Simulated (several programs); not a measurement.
Many methods on one cell: CaSe (Fm-3m)

Measured values to be reproduced:
- volume: 25.99 Å³ an atom (from the lattice constants; cubic cell edge; a printed reference work on rock salt and fluorite crystal structures)

CaSe (started from an entry of an open crystallographic database), relaxed with r2SCAN in the unnamed code, was computed with several methods. It is cubic, Fm-3m (No. 225); a = 5.935 Å in the conventional setting, 26.13 Å³ an atom. Around Ca lie 6 Se at 2.97 Å; around Se lie 6 Ca at 2.97 Å. No spin polarisation and no zero-point or thermal motion.

Space group Fm-3m (No. 225). a = 5.935 Å, b = 5.935 Å, c = 5.935 Å, α = 90.00°, β = 90.00°, γ = 90.00°

| atom | site | symmetry | x | y | z |
| --- | --- | --- | --- | --- | --- |
| Ca | 4a | m-3m | 0.0000 | 0.0000 | 0.0000 |
| Se | 4b | m-3m | 0.5000 | 0.0000 | 0.0000 |

Gaps and times are for a single point on this cell; volume and bulk modulus come from each method's own relaxation or energy curve at fixed shape. Times are rough, from shared hosts (AMD EPYC 7R43 64-Core Processor; Arm Neoverse V1; Arm Neoverse V2), and each method has its own mesh and cell size. A dagger marks a closed or tiny gap in a crystal that DFT finds insulating: a failure of the method or a wrong SCF state. The energy curve of GFN2-xTB (tblite) is jagged, so its SCF state, and with it the gap, is in doubt. PM6 (MOPAC), PM7 (MOPAC), GFN1-xTB (tblite), GFN2-xTB (tblite) treat a cluster of cells at its zone centre, which samples few k points: where these miss a band edge, the gap comes out too large for that reason alone. Gaps from k meshes are read at a limited set of points (mesh, symmetry points, PBE's band edges), so each method's own least gap may be somewhat smaller. xTB and the PM methods were fitted mostly to molecules, and can miss a solid's gap by electronvolts. Minimal bases can be far off for gaps. Times of the plane-wave ladder aren't listed, since it ran on unlike processors and cards. GLLB-SC's gap includes the derivative discontinuity. G0W0 is at finite bands, cutoff and mesh. d marks a direct gap, i an indirect one (no mark: not told apart), a dash a value that wasn't computed or didn't pass its checks.

| method | kind | gap (eV) | own volume (Å³/atom) | bulk modulus (GPa) | atoms computed | processor time |
| --- | --- | --- | --- | --- | --- | --- |
| PBEsol | semilocal | – | 25.27 | – | 2 | – |
| light PBE (260 eV and a coarse mesh) | light plane-wave | 2.09 i | – | – | 2 | 0.59 s |
| PBE | semilocal | 2.06 i | 26.45 | 48 | 2 | – |
| PM6 (MOPAC) | semi-empirical | 0.97 | – | – | cluster | – |
| PM7 (MOPAC) | semi-empirical | 0.00† | – | – | cluster | – |
| LDA | semilocal | 1.90 i | 24.29 | – | 2 | – |
| r2SCAN | semilocal | 2.52 i | 26.13 | 52 | 2 | – |
| GFN1-xTB (tblite) | tight binding | 0.00† | – | – | cluster | – |
| PBE/SZV (CP2K) | small basis | 2.21 d | – | – | 2 | – |
| GFN2-xTB (tblite) | tight binding | 2.06 | – | – | cluster | – |
| GLLB-SC (GPAW) | model potential | 4.13 | – | – | 2 | – |
| PBE/single zeta (GPAW) | small basis | 2.51 i | – | – | 2 | – |
| PBE/DZVP (CP2K) | small basis | 2.09 i | 26.81 | 48 | 2 | – |
| PBE+SOC | semilocal | 1.92 i | – | – | 2 | – |
| G0W0@LDA (140 eV screening cutoff) | many-body | 3.58 | – | – | 2 | – |
| G0W0@r2SCAN (180 eV screening cutoff) | many-body | 3.98 | – | – | 2 | – |
| G0W0@PBE (260 eV screening cutoff) | many-body | 3.81 | – | – | 2 | – |
| PBE0 | hybrid | 3.68 i | – | – | 2 | – |
| HSE06 | hybrid | 3.00 i | 26.27 | – | 2 | – |
| DDH-PBE0 | hybrid | 3.20 i | – | – | 2 | – |
| r2SCAN0 | hybrid | 3.97 i | – | – | 2 | – |
| r2SCANh | hybrid | 3.10 i | – | – | 2 | – |
| G0W0@PBE0 (180 eV screening cutoff) | many-body | 4.32 | – | – | 2 | – |
| HSE06+SOC | hybrid | 2.85 i | – | – | 2 | – |
| G0W0@HSE06 (180 eV screening cutoff) | many-body | 4.11 | – | – | 2 | – |

Against HSE06 (3.00 eV) and with closed or daggered gaps left aside, the nearest gap at the points sampled is that of r2SCANh (+0.10 eV) and the farthest that of PM6 (MOPAC) (-2.03 eV). HSE06 is only a yardstick of convenience, and nearness to it can be luck.

Volumes against r2SCAN's: PBEsol -3.3 %, PBE +1.2 %, LDA -7.1 %, PBE/DZVP (CP2K) +2.6 %, HSE06 +0.5 %.

Comparison with experiment:
- Volume, measured 25.99 Å³ an atom: PBEsol -2.8 %, PBE +1.8 %, LDA -6.5 %, r2SCAN +0.6 %, PBE/DZVP (CP2K) +3.2 %, HSE06 +1.1 %.
The calculations are for a static lattice; samples hold vibrations, temperature and, in optical gaps, excitons. A measured value is shown where most reports agree with it, and only for the quantities listed.

Only the rows marked +SOC include spin-orbit coupling.
